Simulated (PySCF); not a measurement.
# CH3F: fields and orbitals

Aim: take CH3F and analyse its density (charges, bond critical points, surface potential), see where an electron leaves and enters and measure its response to a uniform field.

Method: levels as typed in each script, gas phase, geometry from GFN2-xTB; program: PySCF 2.14.0.

## Step 1: The starting structure

SMILES `CF`, 5 atoms, charge 0, spin multiplicity 1.

Bond lengths: C1–F2 1.364 Å, C1–H3 1.091 Å, C1–H4 1.091 Å, C1–H5 1.091 Å. Angles: F2–C1–H3 108.1°, F2–C1–H4 108.1°, F2–C1–H5 108.1°, H3–C1–H4 110.8°, H3–C1–H5 110.8°, H4–C1–H5 110.8°.

Geometry (Å):

```
C    -0.6257    0.0000    0.0000
F     0.7385    0.0000    0.0000
H    -0.9640   -0.8342   -0.6158
H    -0.9640   -0.1161    1.0303
H    -0.9640    0.9504   -0.4146
```

## Step 2: Density, bond paths and surface potential (B3LYP/def2-svpd)

input.py reads:

```python
import numpy as np
from pyscf import gto, scf, dft
from pyscf.scf import atom_ks, atom_hf
from scipy.linalg import block_diag

def solve(mol, dm0=None, hcore=None):
    mf = (dft.UKS if mol.spin else dft.RKS)(mol, xc='b3lyp')
    mf.grids.level = 3
    mf = mf.density_fit(auxbasis='def2-universal-jkfit')
    mf.conv_tol, mf.max_cycle = 1e-8, 80
    if hcore is not None:
        mf.get_hcore = lambda *args: hcore
    mf.kernel(dm0)
    if not mf.converged:
        mf = mf.newton().run(mf.mo_coeff, mf.mo_occ, max_cycle=30)
    assert mf.converged, 'SCF not converged'
    return mf

mol = gto.M(atom='''
C     -0.62571     0.00000     0.00000
F      0.73846     0.00000     0.00000
H     -0.96396    -0.83422    -0.61575
H     -0.96397    -0.11614     1.03033
H     -0.96396     0.95037    -0.41459
''', basis='def2-svpd', charge=0, spin=0, verbose=4)
mf = solve(mol)
mf.analyze()
# spherically averaged free atoms, for the promolecule
atm = atom_ks.get_atm_nrks(mol, xc='b3lyp')
pro = block_diag(*[(atm[a[0]][2] * atm[a[0]][3]) @ atm[a[0]][2].T for a in mol._atom])
np.savez('result.npz', e=mf.e_tot, c=mf.mo_coeff, occ=mf.mo_occ, eps=mf.mo_energy, pro=pro, dip=mf.dip_moment(verbose=0), s2=mf.spin_square()[0])
```

The run is started by

```sh
$ OMP_NUM_THREADS=1 python input.py
```

## Step 4: Removing and adding an electron (B3LYP/def2-svpd)

Changes to input.py since step 2:

```diff
@@ -26,3 +26,12 @@
 mf = solve(mol)
-mf.analyze()
+out = dict(e0=mf.e_tot, dm0=mf.make_rdm1(), c=mf.mo_coeff, occ=mf.mo_occ, eps=mf.mo_energy)
+for name, dq, spin in [('cation', 1, 1)]:
+    ion = mol.copy().set(charge=mol.charge + dq, spin=spin).build()
+    mi = solve(ion)
+    if spin and dq > 0 and mol.nao < 130:
+        c, _, stable, _ = mi.stability(return_status=True)
+        if not stable:
+            mi = solve(ion, mi.make_rdm1(c, mi.mo_occ))
+    print(name, 'vertical energy change / eV', (mi.e_tot - mf.e_tot) * 27.211386)
+    out.update({'e_' + name: mi.e_tot, 'dm_' + name: mi.make_rdm1(), 's2_' + name: mi.spin_square()[0], 'eps_' + name: mi.mo_energy, 'occ_' + name: mi.mo_occ})
 # spherically averaged free atoms, for the promolecule
@@ -30,2 +39,2 @@
 pro = block_diag(*[(atm[a[0]][2] * atm[a[0]][3]) @ atm[a[0]][2].T for a in mol._atom])
-np.savez('result.npz', e=mf.e_tot, c=mf.mo_coeff, occ=mf.mo_occ, eps=mf.mo_energy, pro=pro, dip=mf.dip_moment(verbose=0), s2=mf.spin_square()[0])
+np.savez('result.npz', pro=pro, **out)
```

## Step 5: Response to an electric field (B3LYP/def2-svpd)

input.py reads:

```python
import numpy as np
from pyscf import gto, scf, dft
from pyscf.scf import atom_ks, atom_hf
from scipy.linalg import block_diag

def solve(mol, dm0=None, hcore=None):
    mf = (dft.UKS if mol.spin else dft.RKS)(mol, xc='b3lyp')
    mf.grids.level = 3
    mf = mf.density_fit(auxbasis='def2-universal-jkfit')
    mf.conv_tol, mf.max_cycle = 1e-8, 80
    if hcore is not None:
        mf.get_hcore = lambda *args: hcore
    mf.kernel(dm0)
    if not mf.converged:
        mf = mf.newton().run(mf.mo_coeff, mf.mo_occ, max_cycle=30)
    assert mf.converged, 'SCF not converged'
    return mf

mol = gto.M(atom='''
C     -0.62571     0.00000     0.00000
F      0.73846     0.00000     0.00000
H     -0.96396    -0.83422    -0.61575
H     -0.96397    -0.11614     1.03033
H     -0.96396     0.95037    -0.41459
''', basis='def2-svpd', charge=0, spin=0, verbose=4)
field = np.array([0.004, 0.0, 0.0])  # atomic units
mol.set_common_orig(mol.atom_charges() @ mol.atom_coords() / mol.atom_charges().sum())
mf = solve(mol)
out = dict(dm0=mf.make_rdm1(), d0=mf.dip_moment(unit='AU'), e0=mf.e_tot)
for name, sign in (('p', 1), ('m', -1)):
    h = mf.get_hcore() + sign * np.einsum('x,xij->ij', field, mol.intor('int1e_r'))
    mi = solve(mol, mf.make_rdm1(), h)
    out.update({'dm' + name: mi.make_rdm1(), 'd' + name: mi.dip_moment(unit='AU'), 'e' + name: mi.e_tot})
# spherically averaged free atoms, for the promolecule
atm = atom_ks.get_atm_nrks(mol, xc='b3lyp')
pro = block_diag(*[(atm[a[0]][2] * atm[a[0]][3]) @ atm[a[0]][2].T for a in mol._atom])
np.savez('result.npz', pro=pro, **out)
```

(Steps that only read results are left out.)

**Question.** What will these runs give? Wanted: dipole moment; HOMO, LUMO; polarisability along the field.

The runs gave:

```
                                        quantity           value
                 dipole moment (B3LYP/def2-svpd)          1.79 D
                    HOMO, LUMO (B3LYP/def2-svpd)  -9.65, 0.55 eV
polarisability along the field (B3LYP/def2-svpd)      17.4 bohr³
```

What this shows: At B3LYP/def2-svpd: The highest Hirshfeld charge is on H3, H4 and H5 (+0.05 e), the lowest on F2 (−0.14 e). Measured dipole moment of CH3F: 1.847 D (NIST CCCBDB Release 22 (SRD 101), experimental dipoles). This calculation gives 1.79 D (-0.05 D). The geometry is from GFN2-xTB, and vibration is left out. All values hold at the given geometry, in the gas phase.

**Sources of the measured values.**

The species is fluoromethane, a symmetric top of C₃ᵥ symmetry, and most of the values are compiled ones from reference works. The compiled geometry has a C–F bond of 1.383 Å, a C–H bond of 1.100 Å and an H–C–H angle of 110.6° [6]; a rounded C–F length of 139 pm is also tabulated [10]. Hard X-ray diffraction on the fluid near and above its critical point gave a C–F distance of 1.416 ± 0.008 Å, independent of density [9]. This distance, called an equilibrium one in the source, comes from a Debye-equation fit with a separate displacement parameter [9]. It exceeds the compiled 1.383 Å by 0.033 Å, about four times its stated uncertainty, and is unusually long for this molecule, so it is a poor reference for the free-molecule geometry. The rotational constant B, perpendicular to the symmetry axis, is 25536.12 MHz [8]. An older microwave value of 0.851204 cm⁻¹ [7] is about 0.07% lower on conversion; the former is preferred because it matches the well-established ground-state constant.

The C–F stretch ν₃ of the isolated monomer lies at 1048.6 cm⁻¹ in the infrared [13]. An older compiled value puts the CH₃ deformation ν₂ at 1468 cm⁻¹ [14], but this figure is closer to the degenerate deformation ν₅, which lies slightly above ν₂, so the assignment is doubtful. The electric dipole moment is given as 6.19 × 10⁻³⁰ C m [1], 1.85 D [2] and 1.858 D [3], which agree to within 0.01 D. The mean static polarisability, from the dielectric constant, is 3.30 × 10⁻⁴⁰ C² m² J⁻¹ [1].

Photoelectron spectroscopy gives an adiabatic ionisation energy of 12.54 eV and a vertical one of 13.05 eV for the 2e orbital [4]; another compilation has 12.47 eV for the first ionisation energy [5]. The vertical value is the one to set beside a calculation at the fixed geometry of the neutral molecule. Core-level binding energies from X-ray photoelectron spectroscopy are 293.6 ± 0.2 eV for C 1s and 692.4 ± 0.2 eV for F 1s [11]. The proton affinity is 598.9 kJ/mol [12], and the C–F bond strength, for dissociation into CH₃ and F, is 460 kJ/mol [10]. Relative to a static calculation, anharmonicity lowers the C–F stretch by roughly 20–30 cm⁻¹, zero-point energy lowers the bond strength by roughly 25 kJ/mol, and the dielectric polarisability includes a positive vibrational part beyond the electronic one.

The compiled ¹H NMR shifts of the methyl protons are 4.26 ppm [18], 4.3 ppm [17] and 4.5 ppm [16], and the geminal ²J(H–H) coupling is −9.6 Hz [15]; these are suited only to coarse comparison.

Sources

[1] a printed reference work, on molecular polarisabilities and hyperpolarisabilities of small molecules
[2] a printed reference work, on gas-phase electric dipole moments of small molecules
[3] a printed reference work, on permittivity and dipole moments of gases
[4] a printed reference work, on ionization energies of small gas-phase molecules
[5] a printed reference work, on gas-phase proton affinities and ionisation energies
[6] a printed reference work, on calculated and experimental geometries of small molecules
[7] a printed reference work, on microwave rotational spectroscopy of symmetric top molecules
[8] a printed reference work, on rotational energy levels of symmetric rotor molecules
[9] "The structure of fluid trifluoromethane and methylfluoride" (2000, arXiv:cond-mat/0006157)
[10] a printed reference work, on naming, properties and preparation of alkyl halides
[11] a printed reference work, on core-level binding energies of small gas molecules
[12] a printed reference work, on gas-phase proton affinities of small molecules
[13] a printed reference work, on infrared predissociation spectroscopy of size-selected molecular clusters
[14] a printed reference work, on photoelectron spectra of fluoromethanes and halogenated ethane
[15] a printed reference work, on geminal proton coupling constants in NMR spectroscopy
[16] a printed reference work, on proton NMR chemical shifts of organic groups
[17] a printed reference work, on proton NMR shifts, units and azeotrope tables
[18] a printed reference work, on proton NMR chemical shifts and substituent effects

NIST CCCBDB Release 22 (SRD 101), experimental dipoles reports, for the gas of CH3F: dipole moment 1.847 D.

Cost: 3 timed runs behind this (inputs of 5 atoms) needed 4.1 to 28 s of wall time each, on one thread of Intel Xeon Platinum 8375C (Ice Lake). The hosts were shared with other jobs.
